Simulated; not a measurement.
# SiC: stress in a strained cell

Aim: deform SiC (equal xx and yy strain of +1 %) and compute stress, forces and field gradients with LAPW, PAW and all-electron datasets made for the crystal.

Computed with an electronic-structure code (DFT PBE, scalar-relativistic, unless a step's input says otherwise).

**Experimental background.**

The hexagonal space group P6₃mc covers several stackings of SiC, so each value below belongs to the polytype named.

For 6H at 292 K, polarised infrared reflectance puts the E1(TO) mode at 797.5 cm⁻¹ and the LO mode for E ⊥ c at a wavelength of 10.26 µm [2]. The TO value is a one-oscillator fit to a gray crystal, with reflectance scaled to a 97% maximum; the colour is linked to impurities that should not affect the main band [2].

For E ∥ c, A1(TO) is fitted at 787.8 cm⁻¹; its position is hard to constrain but clearly below that for E ⊥ c [2]. The corresponding A1(LO) is 966.9 cm⁻¹ with one oscillator and 968.9 cm⁻¹ with four [2]. Compiled 6H dielectric constants along c are 10.03 (static) and 6.70 (high-frequency) [3]. Their ratio, about 1.5, matches the squared LO/TO frequency ratio; this is a consistency check rather than independent support, since static constants of SiC are commonly derived from phonon frequencies by this very relation.

The four-oscillator fit adds weak features at 836.0 (broad), 883.7 and 888.5 cm⁻¹; the source suggests that impurities are connected with the strength of the folded modes [2]. A synthetic moissanite gem shows a further weak mode at 970.0 cm⁻¹ for E ⊥ c, which the source finds consistent with zone folding [2].

Hard X-ray photoemission from n-type 4H wafers, through about 10 nm of annealed SiO₂ on the Si face, gives C 1s at 282.7 eV, alike for four annealing atmospheres [6]. For the N₂-annealed sample, Si 1s lies at 1840.5 ± 0.1 eV, and Si 2s at 151.8 and 151.9 ± 0.1 eV with 6 and 4 keV photons [6]. These energies depend on the Fermi level, so splittings compare better with theory than absolute positions.

Compiled 6H bond lengths are 1.886 Å (three bonds) and 1.894 Å (along the stacking axis) [7]. Compiled cyclotron-resonance masses for 6H are 0.66 ± 0.02 (perpendicular) and 1.85 ± 0.03 m₀ (parallel) for holes, and 0.48 ± 0.02 m₀ for electrons (perpendicular) [8].

The compiled 6H indirect gap, 3.02 eV, is labelled room temperature [4] but matches the known low-temperature excitonic gap. Zero-point motion and exciton binding both place such an edge below a static quasiparticle gap.

Raman lines of a natural 6H grain from siliceous breccia include A1(LO) at 963.0 ± 0.3 cm⁻¹, below both infrared results, and E2(TO) at 762.0 and 783.0 ± 0.3 cm⁻¹ [1]. The E2 lines are unusual, lying some 5 cm⁻¹ below their customary positions.

Several compiled values are doubtful. The 4H c axis of 10.053 Å [3] is roughly 0.3% short. The 6H expansion along a, 4.3 × 10⁻⁶ /K [5], is too high for room temperature, where about 3 × 10⁻⁶ /K is usual. The 4H exciton binding energy of 35 meV [9] compares with a usual 20 meV. The 6H "optical phonon energy" of 0.104 eV [10] falls between the zone-centre TO and LO energies and represents neither.

Sources

[1] "Insight into the structural, elastic and electronic properties of a new orthorhombic 6O-SiC polytype" (2020, doi:10.1038/s41598-020-64415-4)
[2] "Optical properties of silicon carbide for astrophysical applications I. New laboratory infrared reflectance spectra and optical constants" (2008, arXiv:0803.1210)
[3] a printed reference work, on basic parameters of silicon carbide polytypes
[4] a printed reference work, on semiconductor band gaps, excitons and lattice parameters
[5] a printed reference work, on material properties of III-nitride semiconductors and SiC
[6] "Effects of nitridation on SiC/SiO$_2$ structures studied by hard X-ray photoelectron spectroscopy" (2019, arXiv:1912.06592)
[7] a printed reference work, on structural, mechanical and thermal properties of silicon carbide polytypes
[8] a printed reference work, on effective masses and transport in group IV semiconductors
[9] a printed reference work, on zinc oxide ultraviolet photodetectors and wide-gap semiconductors
[10] a printed reference work, on MESFET devices and semiconductor material properties

The runs below aren't set against these values.

### Step 1. The starting structure

The structure is hexagonal, space group P6_3mc (No. 186). Conventional cell: a = 3.076 Å, b = 3.076 Å, c = 5.048 Å, α = 90.00°, β = 90.00°, γ = 120.00°. Si (site symmetry 3m) is surrounded by 4 C at 1.87 to 1.94 Å. Around C (site symmetry 3m) lie 4 Si at 1.87 to 1.94 Å.

As a file:

```cif
data_structure
_symmetry_space_group_name_H-M 'P 1'
_symmetry_Int_Tables_number 1
_cell_length_a 3.0760
_cell_length_b 3.0760
_cell_length_c 5.0480
_cell_angle_alpha 90.000
_cell_angle_beta 90.000
_cell_angle_gamma 120.000
_cell_volume 41.36
loop_
_atom_site_label
_atom_site_type_symbol
_atom_site_fract_x
_atom_site_fract_y
_atom_site_fract_z
_atom_site_occupancy
Si1 Si 0.33333 0.66667 0.00000 1
Si2 Si 0.66667 0.33333 0.50000 1
C1 C 0.33333 0.66667 0.38500 1
C2 C 0.66667 0.33333 0.88500 1
```

Atoms are numbered in the order of the input: Si1, Si2, C3, C4.

### Step 2. The deformed structure

Space group P6_3mc before, P6_3mc after.

### Step 3. All-electron LAPW

input.yaml reads:

```yaml
crystal:
  lattice:
    - [3.1067581885, 0.0, 0.0]
    - [-1.5533790942, 2.6905315147, 0.0]
    - [0.0, 0.0, 5.048]
  atoms:
    - { symbol: Si, position: [0.3333333333, 0.6666666667, 0.0] }
    - { symbol: Si, position: [0.6666666667, 0.3333333333, 0.5] }
    - { symbol: C, position: [0.3333333333, 0.6666666667, 0.385] }
    - { symbol: C, position: [0.6666666667, 0.3333333333, 0.885] }
kpoints:
  mp_grid: { grid: [15, 15, 8] }
  band_path:
    path:
      - [0.0, 0.0, 0.0]
      - [0.5, 0.0, 0.0]
      - [0.3333333333, 0.3333333333, 0.0]
      - [0.0, 0.0, 0.0]
      - [0.0, 0.0, 0.5]
      - [0.5, 0.0, 0.5]
      - [0.3333333333, 0.3333333333, 0.5]
      - [0.0, 0.0, 0.5]
      - [0.5, 0.0, 0.5]
    npoints: 5
scf:
  occupations: { method: fermi_dirac, width: 0.08 }
hamiltonian:
  xc: pbe
  pseudopotentials: { kind: all_electron, lapw: { basis_error: 0.001 } }
output:
  forces: true
  stress: true
  eigenvalues: true
```

Command:

```sh
$ dft run input.yaml --threads 1 --pin off --max-ram 4096MiB --backend cpu --events-out ev --progress --plain --runs-dir out
```

The log of the run, shortened:

```text
LAPW: plane waves up to 9.577 Å⁻¹, error target 1.0e-3 eV per atom; small_component_spin mean_spin; C in spheres of 0.885 Å, 6 of its electrons in bands, Dirac shells []; Si in spheres of 1.001 Å, 12 of its electrons in bands, Dirac shells []
[...]
Pseudopotentials: kind: all_electron
Pseudopotential: Si, LAPW, valence charge 12, Koelling and Harmon's equation, gaussian nucleus
Pseudopotential: C, LAPW, valence charge 6, Koelling and Harmon's equation, gaussian nucleus
Functional definition: PBE
[...]
Crystal: 4 atoms, lattice volume = 42.195 Å³
Basis set: ecut = 349.47459741678017 eV, 615 PW (Γ), exchange–correlation at level 2
Bands: 22, of which v1, the nominal top of the filled ones, is band 18 counted from 1 (17 counted from 0)
Symmetry: 12 space group operations
Space group: P63mc (ITA 186), of the structure as read, at distance tolerance 3.5e-5 Å
k-points: 135 of 1800 (time reversal used)
[...]
SCF iter   1: F=—  HF=-17862.633133 eV  |F-HF|=—  |Δ(HF+E_count)|=         —  Δρ=1.38e-1  dr2=9.61e0  ethr=2.67e-2  ⟨swp⟩=2.0  Hψ=20890  notcnv=0
[...]
the basis was enlarged: its passes take 544.3 KiB over the memory plan, 1 of 1 planned eigensolver slots
[...]
SCF iter   8: F=-17859.031641 eV  HF=-17859.031641 eV  |F-HF|=2.56e-9  |Δ(HF+E_count)|=   6.70e-7  Δρ=6.31e-6  dr2=1.40e-8  ethr=9.70e-10  ⟨swp⟩=3.0  Hψ=8476  notcnv=0
[...]
the search or the solves at the SCF's close seem to have found levels that the self-consistency loop had missed (the run counts 2). By its estimate they hold under 1e-12 electrons; where the run keeps them, the occupations were computed again with them
NSCF: frozen V_eff on 41 k-points
SCF converged after 8 iterations
Free energy (F): -17859.031641 eV
[...]
E sigma→0 (E₀):  -17859.031641 eV
Fermi energy:    11.997562 eV
[...]
--- Forces (eV/Å), atoms counted from 1 ---
  atom   1  Si    -0.00000000    -0.00000000     0.65398142
  atom   2  Si     0.00000000     0.00000000     0.65398142
  atom   3  C     -0.00000000    -0.00000000    -0.65398599
  atom   4  C      0.00000000     0.00000000    -0.65398599
[...]
--- Stress (GPa, compression-positive) ---
       -1.117725      -0.000000      -0.000000
       -0.000000      -1.117725       0.000000
       -0.000000       0.000000      -0.267960
  P = ⅓ Tr σ = -0.8345 GPa (-8.345 kbar)
--- Band table (eV; the first three rows and the last of 135) ---
  k-point 0: bands = ["-253.1353", "-253.1353", "-122.7397", "-122.7396", "-78.7977", "-78.7962", "-78.7760", "-78.7760", "-78.7757", "-78.7757", "-4.7791", "-1.2694", "2.2224", "9.1850", "9.1850", "10.5057", "10.5057", "10.8265", "15.0784", "16.7338", "17.0940", "17.0940"]
[...]
```

Run time: 84 s. Hardware: 1 thread of Arm Neoverse V1, shared host; peak memory 0.56 GiB.

In short: pressure -0.83 GPa; gap 2.35 eV, indirect from Γ to K; largest force 0.654 eV/Å.

### Step 4. PAW on the default files

input.yaml reads:

```yaml
crystal:
  lattice:
    - [3.1067581885, 0.0, 0.0]
    - [-1.5533790942, 2.6905315147, 0.0]
    - [0.0, 0.0, 5.048]
  atoms:
    - { symbol: Si, position: [0.3333333333, 0.6666666667, 0.0] }
    - { symbol: Si, position: [0.6666666667, 0.3333333333, 0.5] }
    - { symbol: C, position: [0.3333333333, 0.6666666667, 0.385] }
    - { symbol: C, position: [0.6666666667, 0.3333333333, 0.885] }
kpoints:
  mp_grid: { grid: [15, 15, 8] }
scf:
  occupations: { method: fermi_dirac, width: 0.08 }
hamiltonian:
  xc: pbe
  pseudopotentials: { kind: paw }
output:
  forces: true
  stress: true
  eigenvalues: true
  efg: { contact_densities: true }
```

Command:

```sh
$ dft run input.yaml --threads 1 --pin off --max-ram 4096MiB --backend cpu --events-out ev --progress --plain --runs-dir out
```

The log of the run:

```text
Engine: dft
Pseudopotentials: kind: paw
Pseudopotential: Si, paw, valence charge 4, recommended cutoff 420 eV (normal)
Pseudopotential: C, paw, valence charge 4, recommended cutoff 420 eV (normal)
[... 1 set-up line as earlier in the session ...]
  parameter kappa = 0.804
  parameter beta = 0.06672455060314922
  exchange = pbe_x(kappa = kappa, mu = beta*pi^2/3)
  correlation = pbe_c(beta = beta)
Crystal: 4 atoms, lattice volume = 42.195 Å³
Basis set: ecut = 420 eV, 833 PW (Γ), exchange–correlation on 48×48×72 points (8 copies of the dense FFT grid, shifted against one another)
Bands: 12, of which v1, the nominal top of the filled ones, is band 8 counted from 1 (7 counted from 0)
[... 2 set-up lines as earlier in the session ...]
k-points: 135 of 1800 (time reversal used)
Non-local potential: Si, projectors of the file, l = 0: 2, l = 1: 2, l = 2: 2
Non-local potential: C, projectors of the file, l = 0: 2, l = 1: 2, l = 2: 1
PAW form: soft (Blöchl's): semilocal exchange-correlation on the pseudo side does not see the compensation charge
PAW one-centre angular grid: Si, 110 points (default); XC on 64 Gauss nodes
PAW one-centre angular grid: C, 110 points (default); XC on 64 Gauss nodes
Initial density: superposition of atomic densities (neutral atoms: chi_scale 0, normalization atom), corrected by the library's trained network
Initial wavefunctions: pseudopotential atomic-orbital guess
Functional: x = pbe(κ = 0.804, μ = 0.2195149727645171), c = pbe(β = 0.06672455060314922)
SCF iter   1: F=—  HF=-1774.276696 eV  |F-HF|=—  |Δ(HF+E_count)|=         —  Δρ=2.48e-3  dr2=2.84e-3  ethr=1.77e-3  ⟨swp⟩=5.1  Hψ=10545  notcnv=0
preconditioner: auto → none  [insulator: Δε(μ)=2.319 eV  Ē_g=11.764 eV  σ=0.080 eV  W_gap=1.00  n_scr=2 (ndim 8)  ℏωp=22.9 eV  f_vac=0.000  D(μ)=0.00/eV (n_scr^D=0)  ε∞_Penn≈4.8]
SCF iter   2: F=—  HF=-1774.276592 eV  |F-HF|=—  |Δ(HF+E_count)|=   1.04e-4  Δρ=9.02e-4  dr2=2.17e-4  ethr=1.77e-5  ⟨swp⟩=2.3  Hψ=3776  notcnv=0
SCF iter   3: F=—  HF=-1774.276611 eV  |F-HF|=—  |Δ(HF+E_count)|=   1.93e-5  Δρ=3.80e-4  dr2=2.54e-5  ethr=1.36e-6  ⟨swp⟩=2.0  Hψ=2475  notcnv=0
SCF iter   4: F=—  HF=-1774.276642 eV  |F-HF|=—  |Δ(HF+E_count)|=   3.11e-5  Δρ=6.08e-5  dr2=7.79e-7  ethr=1.59e-7  ⟨swp⟩=2.4  Hψ=2657  notcnv=0
iter 5 did not close the SCF: its close was put off for the readings that it lacked (scf_convergence_deferred on its scf_iter line)
SCF iter   5: F=-1774.276643 eV  HF=-1774.276643 eV  |F-HF|=1.35e-8  |Δ(HF+E_count)|=   1.23e-6  Δρ=5.72e-6  dr2=5.98e-9  ethr=4.87e-9  ⟨swp⟩=2.0  Hψ=2640  notcnv=0
SCF iter   6: F=-1774.276643 eV  HF=-1774.276643 eV  |F-HF|=1.62e-10  |Δ(HF+E_count)|=   1.51e-8  Δρ=7.96e-7  dr2=1.83e-10  ethr=3.74e-11  ⟨swp⟩=2.0  Hψ=5429  notcnv=0
SCF 1 converged in 6 iterations: F = -1774.276643 eV  dr2 = 1.83e-10
SCF converged after 6 iterations
Free energy (F): -1774.276643 eV
Harris-Foulkes:  -1774.276643 eV  (|F-HF|=1.62e-10)
Internal energy: -1774.276643 eV  (E = F + TS)
E sigma→0 (E₀):  -1774.276643 eV
Fermi energy:    10.743598 eV
--- Per-component energies (eV) ---
  E_band       = 54.390122
  E_kinetic    = 269.578892
  E_local      = -213.321748  (includes V_loc(G=0)·N_el)
  E_nonlocal   = 103.154398
  E_hartree    = 65.584954
  E_xc         = -210.406725
  E_vxc        = -217.962053  (∫ρ·V_xc dr)
  E_paw        = -1223.982037  (= ΣΔE_a)
  E_vpaw       = -18.229199  (= ΣTr[D̂ρ^β])
  E_aug_tail   = 0.000025  (compensation charges beyond the density's cutoff)
  E_ewald      = -564.884403
  E_smearing   = -0.000000  (= −TS)
  E_closure    = 0.000000  (closes the sum)
  Σ components = -1774.276643   (vs F -1774.276643, Δ=0.00e0)
--- Forces (eV/Å), atoms counted from 1 ---
  atom   1  Si    -0.00000000    -0.00000000     0.65416783
  atom   2  Si     0.00000000     0.00000000     0.65416783
  atom   3  C     -0.00000000    -0.00000000    -0.65417031
  atom   4  C      0.00000000     0.00000000    -0.65417031
  max |Σ_I F_I| component: 4.96e-6 eV/Å
--- Stress (GPa, compression-positive) ---
       -1.136560       0.000000       0.000000
        0.000000      -1.136560      -0.000000
        0.000000       0.000000      -0.307403
  P = ⅓ Tr σ = -0.8602 GPa (-8.602 kbar)
--- PAW observables at the nuclei: V_zz in 10²¹ V/m², potentials from the cell's mean, atoms counted from 1 ---
  atom   1  Si V_zz =    +1.339012   η = 0.0000   by run symmetry: allowed
            electrostatic potential = -1361.751747 V   contact ρ = 12807.180803 e/Å³
  atom   2  Si V_zz =    +1.339012   η = 0.0000   by run symmetry: allowed
            electrostatic potential = -1361.751747 V   contact ρ = 12807.180803 e/Å³
  atom   3  C  V_zz =    +0.082376   η = 0.0000   by run symmetry: allowed
            electrostatic potential = -418.304912 V   contact ρ = 866.929483 e/Å³
  atom   4  C  V_zz =    +0.082376   η = 0.0000   by run symmetry: allowed
            electrostatic potential = -418.304912 V   contact ρ = 866.929483 e/Å³
--- Band table (eV; the first three rows and the last of 135) ---
  k-point 0: bands = ["-6.0335", "-2.5234", "0.9684", "7.9309", "7.9309", "9.2502", "9.2502", "9.5714", "13.8230", "15.4714", "15.8448", "15.8448"]
  k-point 1: bands = ["-5.9573", "-2.8405", "1.4105", "7.9742", "7.9742", "9.1274", "9.1918", "9.1918", "13.8957", "15.7949", "15.8699", "15.8699"]
  k-point 2: bands = ["-5.7302", "-3.5067", "2.4473", "8.0376", "8.0992", "8.0992", "9.0285", "9.0285", "14.1123", "15.9691", "15.9691", "16.1048"]
  k-point 134: bands = ["-1.3348", "-1.3348", "1.6352", "1.6352", "3.7905", "3.7905", "7.8356", "7.8356", "14.3416", "14.3416", "15.5419", "15.5419"]
```

Wall time 7.4 s (1 thread of Arm Neoverse V1, shared host); peak memory 0.38 GiB.

Result: pressure -0.86 GPa; gap on the k mesh 2.35 eV; largest force 0.654 eV/Å; Vzz Si1 1.34 (η = 0.00), C3 0.08 (η = 0.00) (10²¹ V/m²).

(Part 1 of 2 ends here.)
